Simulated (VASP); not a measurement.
# CdTe (F-43m) in VASP: notebook, part 2 of 2

VASP 6.6.1. Earlier steps stand in the parts before.

## Step 3: Single point, PBEsol

File INCAR:

```
SYSTEM = CdTe
PREC     = Accurate       ! precision mode
ENCUT    = 520            ! plane-wave cutoff, eV
EDIFF    = 1E-7           ! SCF threshold, eV
ISMEAR   = 0              ! smearing method
SIGMA    = 0.01           ! smearing width, eV
LREAL    = .False.        ! projectors in reciprocal space
LASPH    = .True.         ! aspherical terms in the spheres
NELM     = 60             ! most SCF steps
ALGO     = Normal         ! electronic algorithm
ISIF     = 2              ! what is computed and relaxed
LWAVE    = .False.        ! write WAVECAR
LCHARG   = .False.        ! write CHGCAR
GGA      = PS             ! functional
NBANDS   = 16             ! bands
LUSENCCL = .False.
```

File KPOINTS:

```
regular mesh
0
Gamma
  6 6 6
  0 0 0
```

File POSCAR:

```
CdTe
1.0
    0.0000000000      3.2050000000      3.2050000000
    3.2050000000      0.0000000000      3.2050000000
    3.2050000000      3.2050000000      0.0000000000
Cd Te
1 1
Direct
    0.0000000000      0.0000000000      0.0000000000
    0.2500000000      0.2500000000      0.2500000000
```

Potentials or basis: VASP PAW PBE potentials, release 64 (Cd, Te).

Launch:

```console
$ cat potpaw_PBE.64/Cd/POTCAR potpaw_PBE.64/Te/POTCAR > POTCAR
$ mpirun -np 1 vasp_std > vasp.out
```

OUTCAR:

```text
SYSTEM = CdTe
   PREC = Accurate
   ENCUT = 520
   EDIFF = 1E-7
   ISMEAR = 0
   LREAL = .False.
   LASPH = .True.
   NELM = 60
   ISIF = 2
   GGA = PS

 ion  position               nearest neighbor table
   1  0.000  0.000  0.000-   2 2.78   2 2.78   2 2.78   2 2.78
   2  0.250  0.250  0.250-   1 2.78   1 2.78   1 2.78   1 2.78

  LATTYP: Found a face centered cubic cell.
 ALAT       =     6.4100000000

  Lattice vectors:

 A1 = (   0.0000000000,   3.2050000000,   3.2050000000)
 A2 = (   3.2050000000,   0.0000000000,   3.2050000000)
 A3 = (   3.2050000000,   3.2050000000,   0.0000000000)

Analysis of symmetry for initial positions (statically):
=====================================================================
 Subroutine PRICEL returns:
 Original cell was already a primitive cell.

 Routine SETGRP: Setting up the symmetry group for a
 face centered cubic supercell.

 Subroutine GETGRP returns: Found 24 space group operations
 (whereof 24 operations were pure point group operations)
 out of a pool of 48 trial point group operations.

The static configuration has the point symmetry T_d .

Analysis of symmetry for dynamics (positions and initial velocities):
=====================================================================
 Subroutine PRICEL returns:
 Original cell was already a primitive cell.

 Routine SETGRP: Setting up the symmetry group for a
 face centered cubic supercell.

 Subroutine GETGRP returns: Found 24 space group operations
 (whereof 24 operations were pure point group operations)
 out of a pool of 48 trial point group operations.

The dynamic configuration has the point symmetry T_d .

 Subroutine INISYM returns: Found 24 space group operations
 (whereof 24 operations are pure point group operations),
 and found     1 'primitive' translations

[... 100 lines left out ...]
   ISMEAR =     0;   SIGMA  =   0.01  broadening in eV -4-tet -1-fermi 0-gaus
   EFERMI_NEDOS =   21; number of points for ismear=-14 and -15
   IALGO  =     38    algorithm
   IMIX   =      4    mixing-type and parameters
     AMIX     =   0.40;   BMIX     =  1.00
     AMIX_MAG =   1.60;   BMIX_MAG =  1.00
  volume/ion in A,a.u.               =      32.92       222.17
  Fermi-wavevector in a.u.,A,eV,Ry     =   1.062497  2.007828 15.359610  1.128899
  Thomas-Fermi vector in A             =   2.197950
   LORBIT       =      0    0 simple, 1 ext, 2 COOP (PROOUT), +10 PAW based schemes
   GGA     = PS    functional components
   LHFCALC =     F    Hartree Fock is set to
   AEXX    =    0.0000 exact exchange contribution
   IVDW    =     0    specifies the selected vdW correction
   LEPSILON=     F    determine dielectric tensor
   LRPA    =     F    only Hartree local field effects (RPA)
 non-spin polarized calculation
 Gauss-broadening in eV      SIGMA  =   0.01
  energy-cutoff  :      520.00
  volume of cell :       65.84
 maximum number of plane-waves:      1807
 NGX is ok and might be reduce to    36
   NGX = 17   NGY = 17   NGZ = 17

 number of electron      17.9999995 magnetization

 Free energy of the ion-electron system (eV)
  ---------------------------------------------------
  ext. energy  EPLUGINS =         0.00000000
  ---------------------------------------------------
  free energy    TOTEN  =        -5.46811130 eV

  energy without entropy =       -5.46811130  energy(sigma->0) =       -5.46811130

 E-fermi :   2.5990     XC(G=0):  -8.9272

 val. band max:        2.5218520034   @ k =   0.0000   0.0000   0.0000
 cond. band min:       3.2808892558   @ k =   0.0000   0.0000   0.0000
 fundamental gap:      0.7590372525
 Fermi energy:         2.5989755961

 k-point     1 :       0.0000    0.0000    0.0000
  band No.  band energies     occupation
      1      -8.8862      2.00000
      2      -5.8607      2.00000
      3      -5.8607      2.00000
      4      -5.8607      2.00000
      5      -5.5704      2.00000
      6      -5.5704      2.00000
[... 281 lines left out ...]
      3      -5.7123      2.00000
      4      -5.6251      2.00000
      5      -5.5569      2.00000
      6      -4.9762      2.00000
[... 8 lines left out ...]
     15      13.7025      0.00000
     16      13.9203      0.00000

------------------------ aborting loop because EDIFF is reached ----------------------------------------

  FORCE on cell =-STRESS in cart. coord.  units (eV):
  Direction    XX          YY          ZZ          XY          YZ          ZX
  --------------------------------------------------------------------------------------
  -------------------------------------------------------------------------------------
  Total        0.7695071      0.7695071      0.7695071     -0.0000000      0.0000000     -0.0000000
  in kB       18.7244531     18.7244531     18.7244531     -0.0000000      0.0000000     -0.0000000
  external PRESSURE =      18.7244531 kB  Pullay stress =       0.0000000 kB

 VOLUME and BASIS-vectors are now :
 -----------------------------------------------------------------------------
  energy-cutoff  :      520.00
  volume of cell :       65.84
      direct lattice vectors                 reciprocal lattice vectors
     0.000000000  3.205000000  3.205000000    -0.156006240  0.156006240  0.156006240
     3.205000000  0.000000000  3.205000000     0.156006240 -0.156006240  0.156006240
     3.205000000  3.205000000  0.000000000     0.156006240  0.156006240 -0.156006240

 POSITION                                       TOTAL-FORCE (eV/Angst)
 -----------------------------------------------------------------------------------
      0.00000      0.00000      0.00000         0.000000      0.000000      0.000000
      1.60250      1.60250      1.60250        -0.000000     -0.000000     -0.000000
 -----------------------------------------------------------------------------------
    total drift:                               -0.000000     -0.000000     -0.000000

  FREE ENERGIE OF THE ION-ELECTRON SYSTEM (eV)
  ---------------------------------------------------
  free  energy   TOTEN  =        -5.4681112989 eV

  energy  without entropy=       -5.4681112989  energy(sigma->0) =       -5.46811130
```

Wall time 27 s (1 × NVIDIA H100 80GB with 1 thread of AMD EPYC 7R13 (Zen 3), shared host); peak memory 1.2 GiB.

What came out:

- Free energy: -5.4681 eV
- Pressure: 1.9 GPa
- Band gap on the k mesh: 0.76 eV, direct

Levels at points of the mesh, in eV from the valence-band top:
```tsv
k point	band 5	band 6	band 7	band 8	band 9	band 10	band 11	band 12	band 13	band 14
(0.00, 0.00, 0.00)	-8.09	-8.09	0.00	0.00	0.00	0.76	4.52	4.52	4.52	7.34
(0.50, 0.00, 0.00)	-8.08	-7.72	-4.67	-0.84	-0.84	1.76	5.11	5.11	6.94	8.65
(0.50, 0.50, 0.00)	-8.06	-7.57	-4.52	-2.00	-2.00	2.41	2.58	8.91	9.24	9.24
```

Caveat: the PAW data sets were made with another functional, which shifts forces and pressure a little; spin-orbit coupling is left out, which moves the levels of the heavy elements.

## Step 4: Against experiment

Step 2. Against the measured gap of CdTe, 1.607 eV (0 K; a printed reference work, data compilation), the calculated 0.65 eV is off by -0.96 eV. Spin-orbit coupling on Cd, Te is left out. The value is that of LDA, without temperature or zero-point motion. Semilocal functionals fall short of measured gaps as a rule.

Step 3. Against the measured gap of CdTe, 1.607 eV (0 K; a printed reference work, data compilation), the calculated 0.76 eV is off by -0.85 eV. Spin-orbit coupling on Cd, Te is left out. The value is that of PBEsol, without temperature or zero-point motion. Semilocal functionals fall short of measured gaps as a rule.
